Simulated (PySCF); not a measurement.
# SVWN5/STO-6G run of GeF2 (SMILES [F][Ge][F])

What is the vertical ionisation energy of GeF2 at SVWN5/STO-6G? 

The calculation is run with PySCF 2.14.0.

6 further runs of the same task are left out: 6 set aside as unsound or not needed.

**What is known from experiment.**

Gas-phase and matrix data for the germanium difluoride molecule, GeF₂

All values here are compiled in reference works and describe the single GeF₂ molecule, not the solid difluoride. The structure is the best established part. Microwave spectroscopy of the gas gives an equilibrium Ge–F bond length of 1.7321 Å [3] and an equilibrium F–Ge–F angle of 97.17° [3] or 97.15° [4]. Being equilibrium parameters, they can be set directly beside a computed energy minimum. The electric dipole moment of the gas-phase molecule is 2.61 D [2].

The electronic origin T₀₀ of the lowest-lying ³B₁ state, measured from the ¹A₁ ground state by electronic spectroscopy of the gas, is 30582.7 cm⁻¹ [5]. It connects the vibrational ground levels of the two states and is neither a vertical excitation energy nor a difference between potential minima.

For the molecule held in a matrix, two sets of stretching wavenumbers are compiled. One places the symmetric stretch ν₁ at 692 cm⁻¹ and the antisymmetric stretch ν₃ at 663 cm⁻¹ [6]; the other has 685 and 655 cm⁻¹ [7]. The sets differ by 7 to 8 cm⁻¹, but in both the symmetric stretch is the higher of the two. The bend ν₂ is given as 263 cm⁻¹ [7], a value that may come from gas-phase work rather than from a matrix. Anharmonicity lowers the observed stretching fundamentals by roughly 1% relative to computed harmonic wavenumbers.

The enthalpy of formation of the gas from the elements at 298 K is −574 ± 20 kJ/mol [1]. An uncertainty of that size, about 0.2 eV per molecule, allows only a coarse check on computed energies.

Sources

[1] a printed reference work, on enthalpies of formation of free radicals
[2] a printed reference work, on electric dipole moments of small molecules
[3] a printed reference work, on gas-phase molecular structures, bond lengths and angles
[4] a printed reference work, on gas-phase structures of small inorganic molecules
[5] a printed reference work, on spectroscopy of triatomic heavy carbene analogs
[6] a printed reference work, on vibrational frequencies of triatomic metal halide molecules
[7] a printed reference work, on vibrational frequencies of triatomic metal halides

This is context; the session makes no direct comparison.

### Step 1. The system as given

GeF2: 3 atoms, total charge 0, spin state singlet. SMILES: `[F][Ge][F]`. The shape is that of a PBE0-D4/def2-TZVP optimisation.

Bond lengths: F1–Ge2 1.745 Å, Ge2–F3 1.745 Å. Angles: F1–Ge2–F3 97.2°.

### Step 2. A single-point energy at SVWN5/STO-6G

Input file run.py:

```python
from pyscf import gto, dft

mol = gto.M(
    atom='F -0.675900 -1.101800 -0.497500; Ge 0.637500 -0.295200 0.320200; F 0.027600 1.332100 0.164100',
    basis='sto-6g',
    spin=0,
    max_memory=1860,
    verbose=4,
)

mf = dft.RKS(mol)
mf.xc = 'svwn'
mf.grids.level = 5
mf.conv_tol = 1e-10
mf.kernel()
if not mf.converged:
    mf = mf.newton().run(mf.mo_coeff, mf.mo_occ)

energy = mf.e_tot
print('E = %.10f Eh' % energy)
```

Command:

```
$ OMP_NUM_THREADS=1 python run.py
```

Log:

```text
PySCF version 2.14.0

[INPUT] num. atoms = 3
[INPUT] num. electrons = 50
[INPUT] charge = 0
[INPUT] spin (= nelec alpha-beta = 2S) = 0
[INPUT] symmetry False subgroup None
[INPUT] Mole.unit = angstrom
[INPUT] Symbol           X                Y                Z      unit          X                Y                Z       unit  Magmom
[INPUT]  1 F     -0.675900000000  -1.101800000000  -0.497500000000 AA   -1.277265887594  -2.082100244046  -0.940138746971 Bohr   0.0
[INPUT]  2 Ge     0.637500000000  -0.295200000000   0.320200000000 AA    1.204700404410  -0.557847151972   0.605090305086 Bohr   0.0
[INPUT]  3 F      0.027600000000   1.332100000000   0.164100000000 AA    0.052156441038   2.517304170533   0.310104057041 Bohr   0.0

nuclear repulsion = 191.062717693672
number of shells = 14
number of NR pGTOs = 168
number of NR cGTOs = 28
basis = sto-6g
ecp = {}

******** <class 'pyscf.dft.rks.RKS'> ********
method = RKS
initial guess = minao
damping factor = 0
level_shift factor = 0
DIIS = <class 'pyscf.scf.diis.CDIIS'>
diis_start_cycle = 1
diis_space = 8
diis_damp = 0
SCF conv_tol = 1e-10
SCF conv_tol_grad = None
SCF max_cycles = 50
direct_scf = True
direct_scf_tol = 1e-13
XC library pyscf.dft.libxc version 7.0.0
    S. Lehtola, C. Steigemann, M. J.T. Oliveira, and M. A.L. Marques.,  SoftwareX 7, 1–5 (2018)
XC functionals = svwn
    P. A. M. Dirac.,  Math. Proc. Cambridge Philos. Soc. 26, 376 (1930)
    F. Bloch.,  Z. Phys. 57, 545 (1929)
    S. H. Vosko, L. Wilk, and M. Nusair.,  Can. J. Phys. 58, 1200 (1980)
radial grids:
    Treutler-Ahlrichs [JCP 102, 346 (1995); DOI:10.1063/1.469408] (M4) radial grids

becke partition: Becke, JCP 88, 2547 (1988); DOI:10.1063/1.454033
pruning grids: <function nwchem_prune>
grids dens level: 5
symmetrized grids: False
atomic radii adjust function: <function treutler_atomic_radii_adjust>
small_rho_cutoff = 0
Set gradient conv threshold to 1e-05
Initial guess from minao.
tot grids = 132496
init E= -2257.8302854371
  HOMO = -0.515133425279123  LUMO = -0.354330275903956  gap/eV = 4.37568
cycle= 1 E= -2259.46663075926  delta_E= -1.64  |g|= 0.369  |ddm|= 2.13
  HOMO = 0.0301566896766941  LUMO = 0.0587957662877134  gap/eV = 0.77931
cycle= 2 E= -2259.25025893499  delta_E= 0.216  |g|= 0.825  |ddm|= 2.01
  HOMO = 0.0345021518746515  LUMO = 0.0358627815474521  gap/eV = 0.03702
cycle= 3 E= -2257.53909770439  delta_E= 1.71  |g|=  1.5  |ddm|= 3.21
  HOMO = -0.0880997967829141  LUMO = 0.014411153298572  gap/eV = 2.78947
cycle= 4 E= -2259.52524856169  delta_E= -1.99  |g|= 0.125  |ddm|= 3.23
  HOMO = -0.0243350248999849  LUMO = 0.022221917391582  gap/eV = 1.26688
cycle= 5 E= -2259.53210959729  delta_E= -0.00686  |g|= 0.0192  |ddm|= 0.345
  HOMO = -0.0172906745225636  LUMO = 0.0211200816233091  gap/eV = 1.04521
cycle= 6 E= -2259.5323218064  delta_E= -0.000212  |g|= 0.0105  |ddm|= 0.146
  HOMO = -0.0131855897603417  LUMO = 0.0218934905370723  gap/eV = 0.95455
cycle= 7 E= -2259.53237045376  delta_E= -4.86e-05  |g|= 0.0102  |ddm|= 0.0561
  HOMO = -0.0127199350920685  LUMO = 0.0219845269063497  gap/eV = 0.94436
cycle= 8 E= -2259.53241059776  delta_E= -4.01e-05  |g|= 0.000862  |ddm|= 0.0169
  HOMO = -0.0128422629475879  LUMO = 0.0219652687586676  gap/eV = 0.94716
cycle= 9 E= -2259.53241118073  delta_E= -5.83e-07  |g|= 0.000121  |ddm|= 0.00499
  HOMO = -0.0128039404195299  LUMO = 0.0219642612801797  gap/eV = 0.94609
cycle= 10 E= -2259.53241118883  delta_E= -8.1e-09  |g|= 8.84e-06  |ddm|= 0.000429
  HOMO = -0.0128006846423943  LUMO = 0.0219646004915641  gap/eV = 0.94601
cycle= 11 E= -2259.53241118887  delta_E= -3.68e-11  |g|= 1.65e-06  |ddm|= 2.23e-05
  HOMO = -0.0128021741132381  LUMO = 0.021964420523058  gap/eV = 0.94605
Extra cycle  E= -2259.53241118886  delta_E= 7.73e-12  |g|= 4.55e-06  |ddm|= 1.51e-05
converged SCF energy = -2259.53241118886
E = -2259.5324111889 Eh
```

Wall time 3.3 s (1 thread of Arm Neoverse V1, shared host); peak memory 0.15 GiB.

### Step 3. The doublet cation at the same level

Input file input.py:

```python
from pyscf import gto, dft

mol = gto.M(
    atom='''
F       -0.675900      -1.101800      -0.497500
Ge       0.637500      -0.295200       0.320200
F        0.027600       1.332100       0.164100
''',
    verbose=3,
    spin=1,
    charge=1,
    max_memory=1860,
    basis='sto-6g',
)

mf = dft.UKS(mol, xc='svwn')
mf.conv_tol = 1e-10
mf.grids.level = 5
mf.kernel()
if not mf.converged:
    mf = mf.newton().run(mf.mo_coeff, mf.mo_occ)

e_tot = mf.e_tot
print(f'total energy: {e_tot:.8f} hartree')
```

Command:

```
$ OMP_NUM_THREADS=1 python input.py
```

Log:

```text
converged SCF energy = -2259.27460425436  <S^2> = 0.75083875  2S+1 = 2.0008386
total energy: -2259.27460425 hartree
```

It took 4.5 s on 1 thread of Arm Neoverse V1, shared host; peak memory 0.15 GiB.

### Step 4. What came out

At SVWN5/STO-6G:

```
                                          quantity           value
                        singlet GeF2: total energy  -2259.53241 Eh
                       singlet GeF2: dipole moment          0.36 D
                         singlet GeF2: HOMO energy        -0.35 eV
                         singlet GeF2: LUMO energy         0.60 eV
                       singlet GeF2: HOMO–LUMO gap         0.95 eV
                      doublet cation: total energy  -2259.27460 Eh
doublet cation: HOMO energy (highest over α and β)       -12.77 eV
 doublet cation: LUMO energy (lowest over α and β)       -12.07 eV
                              doublet cation: ⟨S²⟩           0.751
vertical ionisation energy (to the doublet cation)        7.015 eV
```

In words: The vertical ionisation energy comes to 7.02 eV (162 kcal/mol). The negative HOMO energy of the first species, 0.35 eV, lies 6.67 eV below that difference. In a minimal basis such a difference can be off by several eV, whatever the method. Mulliken charges (singlet GeF2) run from -0.15 on F1 to +0.30 on Ge2; they depend strongly on the basis.
